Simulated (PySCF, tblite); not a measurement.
# CH₄: changes of charge, part 3 of 3

tblite 0.8.0 and PySCF 2.14.0. Atoms count from 0.

## Step 26: Single point (CH₄+ (doublet)): HF/jun-cc-pV(T+d)Z

Geometry: PBE0-D3(BJ)/def2-SVP, that of another charge or spin state.

Job settings and geometry (Å):

```
{"job": {"kind": "sp", "xc": "HF", "basis": "jun-cc-pV(T+d)Z", "grid": 2}, "charge": 1, "multiplicity": 2}
C      0.003511     0.001207    -0.006854
H     -0.710871    -0.275035    -0.793719
H      0.136273     1.091229     0.000845
H     -0.380340    -0.327692     0.967998
H      0.969160    -0.483697    -0.202437
```

The log of the run:

```text
final grid: 32696 points
cycle   1  E = -39.7202376518  dE = -4.972e-02  |g| = 1.051e-01  |ddm| = 2.078e-01
cycle   2  E = -39.7251710776  dE = -4.933e-03  |g| = 3.163e-02  |ddm| = 7.979e-02
cycle   3  E = -39.7258549387  dE = -6.839e-04  |g| = 1.212e-02  |ddm| = 1.917e-02
cycle   4  E = -39.7261976754  dE = -3.427e-04  |g| = 6.137e-03  |ddm| = 1.893e-02
cycle   5  E = -39.7263973082  dE = -1.996e-04  |g| = 5.467e-03  |ddm| = 1.016e-02
cycle   6  E = -39.7266178765  dE = -2.206e-04  |g| = 5.093e-03  |ddm| = 1.173e-02
cycle   7  E = -39.7271552232  dE = -5.373e-04  |g| = 4.172e-03  |ddm| = 3.282e-02
cycle   8  E = -39.7276575097  dE = -5.023e-04  |g| = 3.454e-03  |ddm| = 4.244e-02
cycle   9  E = -39.7276855398  dE = -2.803e-05  |g| = 3.124e-03  |ddm| = 5.169e-03
cycle  10  E = -39.7279584193  dE = -2.729e-04  |g| = 3.837e-03  |ddm| = 4.564e-02
cycle  11  E = -39.7279940295  dE = -3.561e-05  |g| = 1.391e-03  |ddm| = 6.885e-03
cycle  12  E = -39.7280343371  dE = -4.031e-05  |g| = 1.154e-03  |ddm| = 1.338e-02
cycle  13  E = -39.7280614109  dE = -2.707e-05  |g| = 2.963e-03  |ddm| = 1.119e-02
cycle  14  E = -39.7280693324  dE = -7.921e-06  |g| = 2.918e-03  |ddm| = 3.078e-03
cycle  15  E = -39.7280899297  dE = -2.060e-05  |g| = 1.500e-03  |ddm| = 7.663e-03
cycle  16  E = -39.7281026209  dE = -1.269e-05  |g| = 5.989e-04  |ddm| = 1.023e-02
cycle  17  E = -39.7281038926  dE = -1.272e-06  |g| = 1.267e-04  |ddm| = 3.439e-03
cycle  18  E = -39.7281039781  dE = -8.547e-08  |g| = 4.142e-05  |ddm| = 6.697e-04
cycle  19  E = -39.7281039961  dE = -1.796e-08  |g| = 2.180e-05  |ddm| = 3.512e-04
cycle  20  E = -39.7281039991  dE = -3.017e-09  |g| = 8.738e-06  |ddm| = 1.214e-04
converged SCF energy = -39.7281039991
```

It took 0.39 s on 1 thread of Arm Neoverse V1, shared host.

## Step 27: Single point (CH₄): HF/jun-cc-pV(T+d)Z

Geometry: PBE0-D3(BJ)/def2-SVP, that of another charge or spin state.

Job settings and geometry (Å):

```
{"job": {"kind": "sp", "xc": "HF", "basis": "jun-cc-pV(T+d)Z", "grid": 2}, "charge": 0, "multiplicity": 1}
C      0.007052     0.002310    -0.013562
H     -0.457427    -0.623378    -0.830212
H     -0.474733     0.976356    -0.319010
H     -0.043304     0.185839     1.099002
H      1.002719    -0.529222    -0.004651
```

The log of the run:

```text
final grid: 32696 points
cycle   1  E = -40.1349042714  dE = -2.058e-01  |g| = 1.543e-01  |ddm| = 1.037e+00
cycle   2  E = -40.1432320796  dE = -8.328e-03  |g| = 3.935e-02  |ddm| = 1.129e-01
cycle   3  E = -40.1439653001  dE = -7.332e-04  |g| = 1.146e-02  |ddm| = 3.961e-02
cycle   4  E = -40.1440117256  dE = -4.643e-05  |g| = 3.118e-03  |ddm| = 7.279e-03
cycle   5  E = -40.1440213359  dE = -9.610e-06  |g| = 8.222e-04  |ddm| = 3.514e-03
cycle   6  E = -40.1440220479  dE = -7.120e-07  |g| = 7.566e-05  |ddm| = 1.405e-03
cycle   7  E = -40.1440220521  dE = -4.229e-09  |g| = 7.628e-06  |ddm| = 1.622e-04
converged SCF energy = -40.1440220521
```

Wall time 0.16 s (1 thread of Arm Neoverse V1, shared host).

## Step 28: Single point (CH4+ (doublet)): HF/jun-cc-pV(T+d)Z

Geometry: PBE0-D3(BJ)/def2-SVP.

Job settings and geometry (Å):

```
{"job": {"kind": "sp", "xc": "HF", "basis": "jun-cc-pV(T+d)Z", "grid": 2}, "charge": 1, "multiplicity": 2}
C      0.007052     0.002310    -0.013562
H     -0.457427    -0.623378    -0.830212
H     -0.474733     0.976356    -0.319010
H     -0.043304     0.185839     1.099002
H      1.002719    -0.529222    -0.004651
```

The log of the run:

```text
final grid: 32696 points
cycle   1  E = -39.7689164354  dE = -4.135e-02  |g| = 1.013e-01  |ddm| = 2.283e-01
cycle   2  E = -39.7730722579  dE = -4.156e-03  |g| = 2.829e-02  |ddm| = 7.716e-02
cycle   3  E = -39.7735400025  dE = -4.677e-04  |g| = 7.526e-03  |ddm| = 1.809e-02
cycle   4  E = -39.7736051172  dE = -6.511e-05  |g| = 1.091e-03  |ddm| = 1.188e-02
cycle   5  E = -39.7736072326  dE = -2.115e-06  |g| = 3.821e-04  |ddm| = 1.584e-03
cycle   6  E = -39.7736075528  dE = -3.202e-07  |g| = 1.387e-04  |ddm| = 6.547e-04
cycle   7  E = -39.7736075978  dE = -4.507e-08  |g| = 3.503e-05  |ddm| = 3.340e-04
cycle   8  E = -39.7736076000  dE = -2.201e-09  |g| = 7.219e-06  |ddm| = 7.474e-05
converged SCF energy = -39.7736076000
```

Run time: 0.21 s. Hardware: 1 thread of Arm Neoverse V1, shared host.

## Step 29: Changes of charge: HF/jun-cc-pV(T+d)Z

This step combines the energies above: geometries from PBE0-D3(BJ)/def2-SVP, zero-point and thermal terms from PBE0-D3(BJ)/def2-SVP.

Job settings and geometry (Å):

```
{"job": {"kind": "rx", "dirs": [1], "geom": {"xc": "PBE0", "basis": "def2-SVP", "d3": "d3bj", "grid": 1}, "hess": 1, "level": {"xc": "HF", "basis": "jun-cc-pV(T+d)Z"}}, "charge": 0, "multiplicity": 1}
C      0.003511     0.001207    -0.006854
H     -0.710871    -0.275035    -0.793719
H      0.136273     1.091229     0.000845
H     -0.380340    -0.327692     0.967998
H      0.969160    -0.483697    -0.202437
```

Output (the driver's rows laid out field by field):

```text
ionisation and electron attachment, HF/jun-cc-pV(T+d)Z // PBE0-D3(BJ)/def2-SVP

row 1
  change                  oxidation
  charge                  1
  multiplicity            2
  vertical_ev             13.1923
  vertical_s2             0.758
  formula                 CH4
  kept                    yes
  pieces                  1
  point_group             D2d
  adiabatic_electronic_ev 11.9541
  adiabatic_ev            11.7222
  free_energy_ev          11.6638
  s2                      0.759
  bonds_moved             0 2 1.098 1.129; 0 1 1.098 1.129; 0 3 1.098 1.129; 0 4 1.098 1.129
  spin_on                 0 C 0.644; 2 H 0.089; 1 H 0.089; 3 H 0.089
  charge_moved            2 H 0.212; 1 H 0.212; 3 H 0.212; 4 H 0.212
  vertical_back_ev        10.0795
  relaxation_parent_ev    1.8746
  relaxation_ion_ev       1.2382
  reorganisation_ev       3.1128
```

Wall time 1.1 s (1 thread of Arm Neoverse V1, shared host).

Energy taken up on oxidation, or given off on reduction (eV; adiabatic with zero-point energy):

```csv
change,product,vertical,adiabatic,free energy,reorganisation,⟨S²⟩
oxidation (multiplicity 2),CH4,13.19,11.72,11.66,3.11,0.76
```

On oxidation to multiplicity 2 charge changes most on H2 (+0.21 e), H1 (+0.21 e), H3 (+0.21 e); the spin sits on C0 (0.64), H2 (0.09), H1 (0.09); the bond C0–H2 goes from 1.098 to 1.129 Å.

## Step 30: What came out

What follows sums up all 3 parts.

```
                                     quantity                                  value
    strongest single infrared mode (GFN2-xTB)                   3104 cm⁻¹, 30 km/mol
                 zero-point energy (GFN2-xTB)                          28.1 kcal/mol
                                  point group                                     Td
         rotational constants (main isotopes)             155.95, 155.95, 155.94 GHz
ionisation energy (B3LYP-D3(BJ)/ma-def2-TZVP)  vertical 14.11 eV, adiabatic 12.46 eV
  ionisation energy (CCSD(T)/jun-cc-pV(T+d)Z)  vertical 14.30 eV, adiabatic 12.63 eV
      ionisation energy (MP2/jun-cc-pV(T+d)Z)  vertical 14.31 eV, adiabatic 12.64 eV
       ionisation energy (HF/jun-cc-pV(T+d)Z)  vertical 13.19 eV, adiabatic 11.72 eV
```

All 9 modes are real, so the xTB geometry is a minimum. GFN2-xTB is a fitted tight-binding method: band positions and strengths are rough. Its intensities can rank the bands wrongly. Relaxing lowered the energy by 0.018 eV in 2 steps; the close pair that moved most is C0–H1, from 1.082 to 1.098 Å (PBE0/def2-SVP). At B3LYP-D3(BJ)/ma-def2-TZVP, relaxation with the zero-point term after oxidation moves the energy taken up from 14.11 eV (vertical) to 12.46 eV (adiabatic, with zero-point energy).



A measured adiabatic value is 12.61 eV (NIST CCCBDB values in ase.data.cccbdb_ip). The calculated adiabatic value at B3LYP-D3(BJ)/ma-def2-TZVP of 12.46 eV is off by -0.15 eV.
